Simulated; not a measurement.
# C4H7N: harmonic frequencies at the relaxed geometry in Python

At which frequencies does C4H7N vibrate? The task is harmonic frequencies at the relaxed geometry, for C4H7N.

Program: an electronic-structure code through its Python package. Level of theory: PBE0/def2-SVP. These are calculated values, not measurements.

**Experimental background.**

In iso-propyl cyanide a nitrile group, C≡N, is attached to a CH carbon that carries two equivalent methyl groups, so that the molecule has a mirror plane, which contains the a and c inertial axes. Its ground-state rotational constants, from Fourier-transform microwave spectra of a jet in neon and millimetre and submillimetre absorption in a gas cell, are A = 7940.877174(31), B = 3968.087775(27) and C = 2901.053223(22) MHz in the S-reduction [1]. Figures in parentheses here are one standard deviation in the last digits. Zero-point averaging separates these constants from equilibrium ones, usually by lowering them, and by far more than the quoted uncertainties.

The polar nitrile group lies close to the a axis, and Stark measurements in the jet give |μₐ| = 4.0219(50) D, limited mainly by the field calibration and in essential agreement with an earlier determination [1]. The c-component, 0.619(27) D, is less well determined because the a-component dominates all the Stark shifts; it disagrees with an earlier value of 1.4 D [1]. The two components combine to a total of 4.069(28) D [1], the b-component being zero by symmetry.

The field gradient at the nitrogen appears in the ¹⁴N quadrupole coupling constants, χₐₐ = −3.93838(23) and χ_bb = 2.11117(30) MHz, with χ_cc = 1.82721(24) MHz following from the zero trace; all refer to the inertial axes [1].

For removal of an electron, a reference work gives a first ionisation energy of 11.3 eV [2], a compiled value that is not a fine test.

Sources

[1] "Rotational spectroscopy, dipole moment and $^{14}$N nuclear hyperfine structure of $iso$-propyl cyanide" (2011, arXiv:1102.5675)
[2] a printed reference work, on ionisation energies and formation enthalpies of molecules

The runs below aren't set against these values.

## 1. The structure

Bond lengths: C1–C2 1.527 Å, C2–C3 1.527 Å, C2–C4 1.473 Å, C4–N5 1.160 Å, C1–H6 1.096 Å, C1–H7 1.095 Å, C1–H8 1.096 Å, C2–H9 1.097 Å, C3–H10 1.096 Å, C3–H11 1.095 Å, C3–H12 1.096 Å. Angles (14 of 19 angles, heavy atoms first): C1–C2–C3 110.7°, C1–C2–C4 110.3°, C3–C2–C4 110.3°, C2–C4–N5 179.9°, C1–C2–H9 108.4°, C3–C2–H9 108.3°, C4–C2–H9 108.7°, C2–C1–H6 111.5°, C2–C1–H7 110.8°, C2–C1–H8 110.9°, C2–C3–H10 110.9°, C2–C3–H11 110.8°, C2–C3–H12 111.5°, H6–C1–H7 108.0°.

The script holds or builds the structure itself.

## 2. The code

The input, freq.py:

```python
"""Vibrations of C4H7N."""

import itertools

import dft as az
from ase.data import atomic_numbers, covalent_radii
import numpy as np


def main() -> None:
    geometry = (
        az.Crystal.molecule()
        .atom("C", (0.9168, -0.9788, -0.0904))
        .atom("C", (0.1116, 0.2912, -0.3535))
        .atom("C", (-1.3353, 0.1164, 0.1006))
        .atom("C", (0.7285, 1.4403, 0.3322))
        .atom("N", (1.2147, 2.3462, 0.8704))
        .atom("H", (0.9495, -1.2196, 0.9784))
        .atom("H", (0.4793, -1.8335, -0.6172))
        .atom("H", (1.9509, -0.8654, -0.4352))
        .atom("H", (0.1137, 0.4839, -1.4332))
        .atom("H", (-1.9226, 1.0181, -0.1066))
        .atom("H", (-1.8095, -0.7206, -0.423))
        .atom("H", (-1.3978, -0.0782, 1.1776))
    )

    base = geometry.calculation()
    base = base.basis(gaussian="def2-SVP").functional("pbe0")
    symbols = [site.symbol for site in geometry.cartesian_sites]
    start = np.array([site.position_ang for site in geometry.cartesian_sites], dtype=float)
    summary = base.relax(force_tolerance=0.003).run(threads=1).report
    end = np.array(summary["positions_ang"])

    # pairs closer than 1.2 times the sum of covalent radii, before or after
    radius = [covalent_radii[atomic_numbers[s]] for s in symbols]
    span = lambda where, i, j: np.linalg.norm(where[i] - where[j])
    bonded = [(i, j) for i, j in itertools.combinations(range(len(symbols)), 2) if min(span(start, i, j), span(end, i, j)) < 1.2 * (radius[i] + radius[j])]
    print("pair        before    after (A)")
    for i, j in bonded:
        print(f"{symbols[i]}{i}-{symbols[j]}{j}".ljust(10), f"{span(start, i, j):8.4f} {span(end, i, j):8.4f}")
    for first, second in list(itertools.combinations(bonded, 2)):
        shared = set(first) & set(second)
        if shared and symbols[(j := shared.pop())] != "H":
            i, k = sorted((set(first) | set(second)) - {j})
            u, v = end[i] - end[j], end[k] - end[j]
            angle = np.degrees(np.arccos(np.clip(u @ v / np.linalg.norm(u) / np.linalg.norm(v), -1, 1)))
            print(f"final angle {symbols[i]}{i}-{symbols[j]}{j}-{symbols[k]}{k}: {angle:.2f} deg")

    # same settings at the minimum
    minimum = az.Crystal.molecule()
    for symbol, place in zip(symbols, end):
        minimum = minimum.atom(symbol, place.tolist())
    vibrating = minimum.calculation()
    vibrating = vibrating.basis(gaussian="def2-SVP")
    vibrating = vibrating.functional("pbe0")
    vibrating = vibrating.phonons(temperatures=(100, 500, 100))
    vib = vibrating.run(threads=1).report["vibrations"]
    sums = vib["harmonic_sums"]
    modes = [m["omega_inv_cm"] for m in sums["modes_at_gamma"] if m["rigid_motion"] == "no"]
    for number, w in enumerate(modes, start=1):
        print(f"mode {number:2d} {w:9.1f} 1/cm {w / 8065.544 * 1000:8.2f} meV")
    print("imaginary modes:", sum(w < 0 for w in modes), " zero-point energy:", round(sums["zero_point_energy_ev"], 4), "eV")
    print("T (K)   F_vib (eV)   S_vib (meV/K)   C_vib (meV/K)")
    for row in zip(sums["temperatures_k"], sums["vibrational_free_energy_ev"], vib["entropy_ev_per_k"], vib["heat_capacity_ev_per_k"]):
        print(f"{row[0]:6.1f} {row[1]:11.4f} {1000 * row[2]:13.4f} {1000 * row[3]:15.4f}")


if __name__ == "__main__":
    main()
```

## 3. Running it

Started as:

```console
$ python freq.py
```

The log of the run:

```text
pair        before    after (A)
C0-C1        1.5266   1.5306
C0-H5        1.0961   1.1004
C0-H6        1.0952   1.1001
C0-H7        1.0960   1.0992
C1-C2        1.5265   1.5306
C1-C3        1.4735   1.4664
C1-H8        1.0968   1.1045
C2-H9        1.0959   1.0992
C2-H10       1.0953   1.1001
C2-H11       1.0962   1.1004
C3-N4        1.1605   1.1576
final angle C1-C0-H5: 110.81 deg
final angle C1-C0-H6: 109.79 deg
final angle C1-C0-H7: 111.51 deg
final angle C0-C1-C2: 112.52 deg
final angle C0-C1-C3: 110.64 deg
final angle C0-C1-H8: 108.47 deg
final angle H5-C0-H6: 108.18 deg
final angle H5-C0-H7: 108.13 deg
final angle H6-C0-H7: 108.32 deg
final angle C2-C1-C3: 110.64 deg
final angle C2-C1-H8: 108.47 deg
final angle C1-C2-H9: 111.51 deg
final angle C1-C2-H10: 109.79 deg
final angle C1-C2-H11: 110.81 deg
final angle C3-C1-H8: 105.83 deg
final angle C1-C3-N4: 179.35 deg
final angle H9-C2-H10: 108.32 deg
final angle H9-C2-H11: 108.13 deg
final angle H10-C2-H11: 108.18 deg
mode  1     187.2 1/cm    23.21 meV
mode  2     220.1 1/cm    27.29 meV
mode  3     231.5 1/cm    28.70 meV
mode  4     289.4 1/cm    35.88 meV
mode  5     353.6 1/cm    43.84 meV
mode  6     556.9 1/cm    69.05 meV
mode  7     578.0 1/cm    71.66 meV
mode  8     789.1 1/cm    97.83 meV
mode  9     932.5 1/cm   115.61 meV
mode 10     950.1 1/cm   117.80 meV
mode 11     974.4 1/cm   120.81 meV
mode 12    1116.7 1/cm   138.45 meV
mode 13    1147.0 1/cm   142.21 meV
mode 14    1190.6 1/cm   147.61 meV
mode 15    1313.5 1/cm   162.86 meV
mode 16    1342.4 1/cm   166.44 meV
mode 17    1384.3 1/cm   171.63 meV
mode 18    1403.2 1/cm   173.97 meV
mode 19    1457.1 1/cm   180.66 meV
mode 20    1460.2 1/cm   181.04 meV
mode 21    1471.6 1/cm   182.45 meV
mode 22    1482.5 1/cm   183.81 meV
mode 23    2403.4 1/cm   297.98 meV
mode 24    3064.7 1/cm   379.97 meV
mode 25    3064.9 1/cm   380.00 meV
mode 26    3067.5 1/cm   380.33 meV
mode 27    3163.6 1/cm   392.24 meV
mode 28    3165.9 1/cm   392.52 meV
mode 29    3172.2 1/cm   393.31 meV
mode 30    3172.5 1/cm   393.33 meV
imaginary modes: 0  zero-point energy: 2.7963 eV
T (K)   F_vib (eV)   S_vib (meV/K)   C_vib (meV/K)
 100.0      2.7948        0.0631          0.1665
 200.0      2.7791        0.2562          0.4057
 300.0      2.7432        0.4626          0.6304
 400.0      2.6863        0.6759          0.8623
 500.0      2.6079        0.8915          1.0739
```

Run time: 3.2 min. Hardware: 1 thread of Arm Neoverse V1, shared host; peak memory 0.3 GiB.

Lines on the test bed's own set-up are left out of the output.

A comment line of the script is reworded here; the code is as run.

## 4. The engine's runs

From the records of these 2 runs:

```
run  kind of run  energy from run 1 (eV)  SCF cycles in all  CPU time (s)
  1   relaxation                  0.0000                 62            40
  2      phonons                  0.0000                264           150
```

## 5. Path of the relaxation of run 1

Relaxation path:

| step | energy from step 1 (eV) | largest force component (eV/Å) |
| --- | --- | --- |
| 1 | 0.0000 | 0.5529 |
| 2 | -0.0171 | 0.1252 |
| 3 | -0.0184 | 0.0449 |
| 4 | -0.0184 | 0.0155 |
| 5 | -0.0184 | 0.0079 |
| 6 | -0.0185 | 0.0033 |
| 7 | -0.0185 | 0.0004 |

Step 1 is the start.

Before: Bond lengths: C1–C2 1.527 Å, C2–C3 1.527 Å, C2–C4 1.473 Å, C4–N5 1.160 Å, C1–H6 1.096 Å, C1–H7 1.095 Å, C1–H8 1.096 Å, C2–H9 1.097 Å, C3–H10 1.096 Å, C3–H11 1.095 Å, C3–H12 1.096 Å. Angles (14 of 19 angles, heavy atoms first): C1–C2–C3 110.7°, C1–C2–C4 110.3°, C3–C2–C4 110.3°, C2–C4–N5 179.9°, C1–C2–H9 108.4°, C3–C2–H9 108.3°, C4–C2–H9 108.7°, C2–C1–H6 111.5°, C2–C1–H7 110.8°, C2–C1–H8 110.9°, C2–C3–H10 110.9°, C2–C3–H11 110.8°, C2–C3–H12 111.5°, H6–C1–H7 108.0°.

After: Bond lengths: C1–C2 1.531 Å, C2–C3 1.531 Å, C2–C4 1.466 Å, C4–N5 1.158 Å, C1–H6 1.100 Å, C1–H7 1.100 Å, C1–H8 1.099 Å, C2–H9 1.105 Å, C3–H10 1.099 Å, C3–H11 1.100 Å, C3–H12 1.100 Å. Angles (14 of 19 angles, heavy atoms first): C1–C2–C3 112.5°, C1–C2–C4 110.6°, C3–C2–C4 110.6°, C2–C4–N5 179.3°, C1–C2–H9 108.5°, C3–C2–H9 108.5°, C4–C2–H9 105.8°, C2–C1–H6 110.8°, C2–C1–H7 109.8°, C2–C1–H8 111.5°, C2–C3–H10 111.5°, C2–C3–H11 109.8°, C2–C3–H12 110.8°, H6–C1–H7 108.2°.

## 6. Vibrations

Frequencies (cm⁻¹; negative: imaginary): 187, 220, 231, 289, 354, 557, 578, 789, 932, 950, 974, 1117, 1147, 1191, 1314, 1342, 1384, 1403, 1457, 1460, 1472, 1483, 2403, 3065, 3065, 3068, 3164, 3166, 3172, 3172.

## 7. What came out

| quantity | value |
| --- | --- |
| runs compared | 2 |
| moves of the relaxation of run 1 | 6 |
| energy gained in run 1 | 0.018 eV |
| last largest force component of run 1 | 0.0004 eV/Å |
| highest frequency | 3172 cm⁻¹ |
| imaginary modes | 0 |
| zero-point energy | 2.796 eV |

In words: Run 1: The relaxation took 6 moves; the largest shift is 0.026 Å, of atom 5 (N). All frequencies are real, so the geometry is a minimum. The values are harmonic; measured fundamentals also hold anharmonic shifts, mostly downward for stretches. The frequencies are harmonic and unscaled, in a modest basis. The result belongs to the one conformer reached from this start, and soft torsions count as harmonic oscillators.
